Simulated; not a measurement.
**CH2O2: up Jacob's ladder to CCSD(T)**

Aim: compute CH2O2 with functionals from several rungs and with coupled cluster. The yardstick is the atomisation energy at the CCSD(T) limit.

The runs use an electronic-structure code, Gaussian basis; functionals in def2-TZVPP, the program's frozen cores in correlated methods.

Levels to be run: LDA (SPW92), PBE-D4, revPBE-D4, BLYP-D4, r2SCAN-D4, B97M-V, PBE0-D4, B3LYP-D4, r2SCANh-D4, r2SCAN0-D4, HSE06-D4, BHLYP-D4, CAM-B3LYP-D4, LC-ωPBE, ωB97X-V, ωB97M-V, B2PLYP, PBE-QIDH; CCSD(T)/def2-SVP; CCSD(T)/def2-TZVPP; CCSD(T)/def2-QZVPP; extrapolation to the limit; RPA on PBE.

## (1) Structure used throughout

The geometry comes from an earlier relaxation with PBE0-D4 in a triple-zeta def2 set; it is a stationary point.

5 atoms, charge 0, spin multiplicity 1.

Atoms are counted from 1 here; the program's logs count them from 0.

Bond lengths: O1–C2 1.194 Å, C2–O3 1.335 Å, C2–H4 1.099 Å, O3–H5 0.969 Å. Angles: O1–C2–O3 125.1°, O1–C2–H4 125.1°, O3–C2–H4 109.8°, C2–O3–H5 107.3°.

## (2) LDA

This LDA is Slater exchange with PW92 correlation.

Contents of in.yaml:

```yaml
crystal:
  periodic: [false, false, false]
  atoms:
    - {symbol: O, position_ang: [-0.375974, -0.440963, 1.197186]}
    - {symbol: C, position_ang: [-0.220940, -0.361846, 0.015767]}
    - {symbol: O, position_ang: [0.466510, 0.598758, -0.606537]}
    - {symbol: H, position_ang: [-0.622862, -1.069161, -0.723226]}
    - {symbol: H, position_ang: [0.803166, 1.199612, 0.075309]}
basis:
  gaussian: {orbitals: def2-TZVPP}
hamiltonian: {xc: lda}
output: {orbitals: {seedname: orbitals}}
```

Command:

```bash
> dft run in.yaml --threads 2 --pin off --events-out ev --progress --plain --max-ram 4352MiB
```

Further steps of the session: PBE-D4 (GGA); revPBE-D4 (GGA); BLYP-D4 (GGA); r2SCAN-D4 (meta-GGA); B97M-V (meta-GGA); PBE0-D4 (hybrid); B3LYP-D4 (hybrid); r2SCANh-D4 (hybrid); r2SCAN0-D4 (hybrid); HSE06-D4 (hybrid); BHLYP-D4 (hybrid); CAM-B3LYP-D4 (range-separated); LC-ωPBE (range-separated); ωB97X-V (range-separated); ωB97M-V (range-separated); B2PLYP (double hybrid); PBE-QIDH (double hybrid); CCSD(T) in def2-SVP; CCSD(T) in def2-TZVPP; CCSD(T) in def2-QZVPP; RPA on PBE orbitals.

Before running them: what should the planned runs give, taken together? Wanted: atomisation energy, CCSD(T)/CBS; farthest beyond LDA; mean size of error, GGA; mean size of error, meta-GGA; mean size of error, hybrid; mean size of error, range-separated; mean size of error, double hybrid; gap, smallest and largest; T1 diagnostic.

**Answer**, as computed:

```
                               quantity                                                                         value
        atomisation energy, CCSD(T)/CBS                                                                     21.701 eV
    functionals within 0.109 eV (0.5 %)  B97M-V, PBE0-D4, B3LYP-D4, HSE06-D4, CAM-B3LYP-D4, LC-ωPBE, ωB97X-V, ωB97M-V
                    farthest beyond LDA                                                          BHLYP-D4 (-1.294 eV)
                mean size of error, GGA                                                                      0.513 eV
           mean size of error, meta-GGA                                                                      0.077 eV
             mean size of error, hybrid                                                                      0.366 eV
    mean size of error, range-separated                                                                      0.071 eV
      mean size of error, double hybrid                                                                      0.201 eV
              gap, smallest and largest                                     5.46 eV (LDA (SPW92)), 13.82 eV (LC-ωPBE)
                          T1 diagnostic                                                                        0.0162
triples share of the correlation energy                                                                         3.9 %
```

In words: The LDA atomisation energy is off by 4.208 eV (19 %): it overbinds. PBE-D4 is off by +0.987 eV. Double hybrids carry the basis error of their MP2 part in triple zeta, and no dispersion term here, so their miss is partly the set-up's. The rungs range-separated, meta-GGA miss on average by less than the doubt on the reference (0.109 eV), so they tie; GGA functionals have the largest mean beyond LDA (0.513 eV). Misses under about 0.109 eV are within the doubt on the reference itself, which lacks core-valence correlation, relativity and higher excitations. Hartree-Fock recovers 66 % of the binding; the rest is correlation. CCSD(T) in def2-SVP is off by -1.158 eV, worse than the median functional, from the basis alone. The gap grows from 5.5 to 13.8 eV across the functionals, mostly with the share of exact exchange. Against the measured enthalpy of formation, CCSD(T)/CBS is off by +0.056 eV and PBE-D4 by -0.931 eV. Left out at every level are anharmonicity, which would lower the calculated values a little, and the spin-orbit lowering of the O, C atoms, which would raise them a little; core-valence correlation, missing in the reference, would lower it.

**Sources of the measured values.**

The thermochemical, structural and electrical data below are compiled values for the gas; the vibrational bands come from ices.

The formation enthalpy from the elements at 298 K is −378.6 kJ/mol [1], and another reference work gives a standard gas-phase value of −378.7 kJ/mol [3]. At 0 K the values are −371.6 kJ/mol [1] and −371.4 kJ/mol [2]. The 0 K pair is the simpler target, but a static atomisation energy must first be lowered by the molecule's zero-point energy, roughly 90 kJ/mol. A compiled atomisation enthalpy of 481.4 kcal/mol [11] rests on an old heat of formation and lies about 4 kcal/mol below the modern 298 K value, so it should not serve as a benchmark.

The proton affinity is 742.0 kJ/mol [7]; the carbonyl oxygen is the favoured site of protonation. The first ionisation energy is 11.33 eV [4], which matches the known adiabatic threshold; a vertical calculation should come out higher.

The dipole moment is 1.41 D [10]. This is the size known for the more stable conformer, whose hydroxyl hydrogen points towards the carbonyl oxygen. The other conformer has a dipole more than twice as large, so the conformer must be checked before comparing.

Rotational spectroscopy gives A = 77512.23 MHz, B = 12055.1 MHz and C = 10416.15 MHz in the A-reduction [6]. A separate ground-state value, A₀ = 2.58548 cm⁻¹ [5], agrees with the first of these to within about 2 MHz.

An older structure, derived from the spectra of several isotopic species, has bond lengths of 1.202 Å for C=O, 1.343 Å for C–O, 1.097 Å for C–H and 0.972 Å for O–H [5]. The angles are 124.9° for O–C=O, 124.1° for H–C=O and 106.3° for C–O–H [5]. Disagreements of a few thousandths of an ångström with a computed equilibrium geometry carry little weight.

The vibrational bands are a guide to assignment rather than a test of free-molecule frequencies. In CO or CO₂ ice containing about 10% HCOOH, infrared transmission shows a C–O stretch at 1154 cm⁻¹, assigned to the monomer and strongest in CO₂ [8]. In a 1:1 ice with water at 15 K, the C–O stretch is placed at 1211 cm⁻¹ [9]. The first is the closer to the free molecule, where this mode lies near 1100 cm⁻¹; hydrogen bonding to water probably accounts for much of the difference.

The same water ice gives the C=O stretch at 1685 cm⁻¹, the C–H stretch at 2932 cm⁻¹ and a C–H bend at 1067 cm⁻¹ [9]. The C=O band overlaps the water bend and lies well below its usual gas-phase position, by roughly 90 cm⁻¹. A further band at 1380 cm⁻¹ is labelled an OH/CH stretch [9], though at that wavenumber it can only be a bending mode.

Sources

[1] a printed reference work, on atmospheric reaction rates and gas-phase formation enthalpies
[2] a printed reference work, on standard thermodynamic properties of substances
[3] a printed reference work, on standard thermodynamic properties of chemical substances
[4] a printed reference work, on gas-phase proton affinities and ionisation energies
[5] a printed reference work, on rotational constants and structures of polyatomic molecules
[6] a printed reference work, on rotational and centrifugal distortion constants of asymmetric rotors
[7] a printed reference work, on gas-phase proton affinities of small molecules
[8] "Infrared spectroscopy of HCOOH in interstellar ice analogues" (2007, arXiv:0705.0002)
[9] "Processing of formic acid-containing ice by heavy and energetic cosmic ray analogues" (2014, arXiv:1411.1991)
[10] a printed reference work, on gas-phase electric dipole moments of small molecules
[11] a printed reference work, on atomization energies and formation heats of organic molecules

CRC Handbook of Chemistry and Physics reports, for the gas of CH2O2 at 298.15 K: enthalpy of formation -378.7 kJ/mol.

Run times: 23 of the runs behind this (inputs of 5 atoms) took 0.82 s to 8 min of wall time each (median 2.1 s), on 2 threads of AMD EPYC. Of these: revPBE-D4/def2-TZVPP single point, 1.1 s; PBE-D4/def2-TZVPP single point, 1.4 s; CAM-B3LYP-D4/def2-TZVPP single point, 1.9 s; r2SCAN-D4/def2-TZVPP single point, 2.3 s; wB97M-V/def2-TZVPP single point, 4.5 s; CCSD(T)/def2-QZVPP single point, 8 min. This isn't a like-for-like benchmark. The hosts were shared, so the times are rough. The program was a development build.
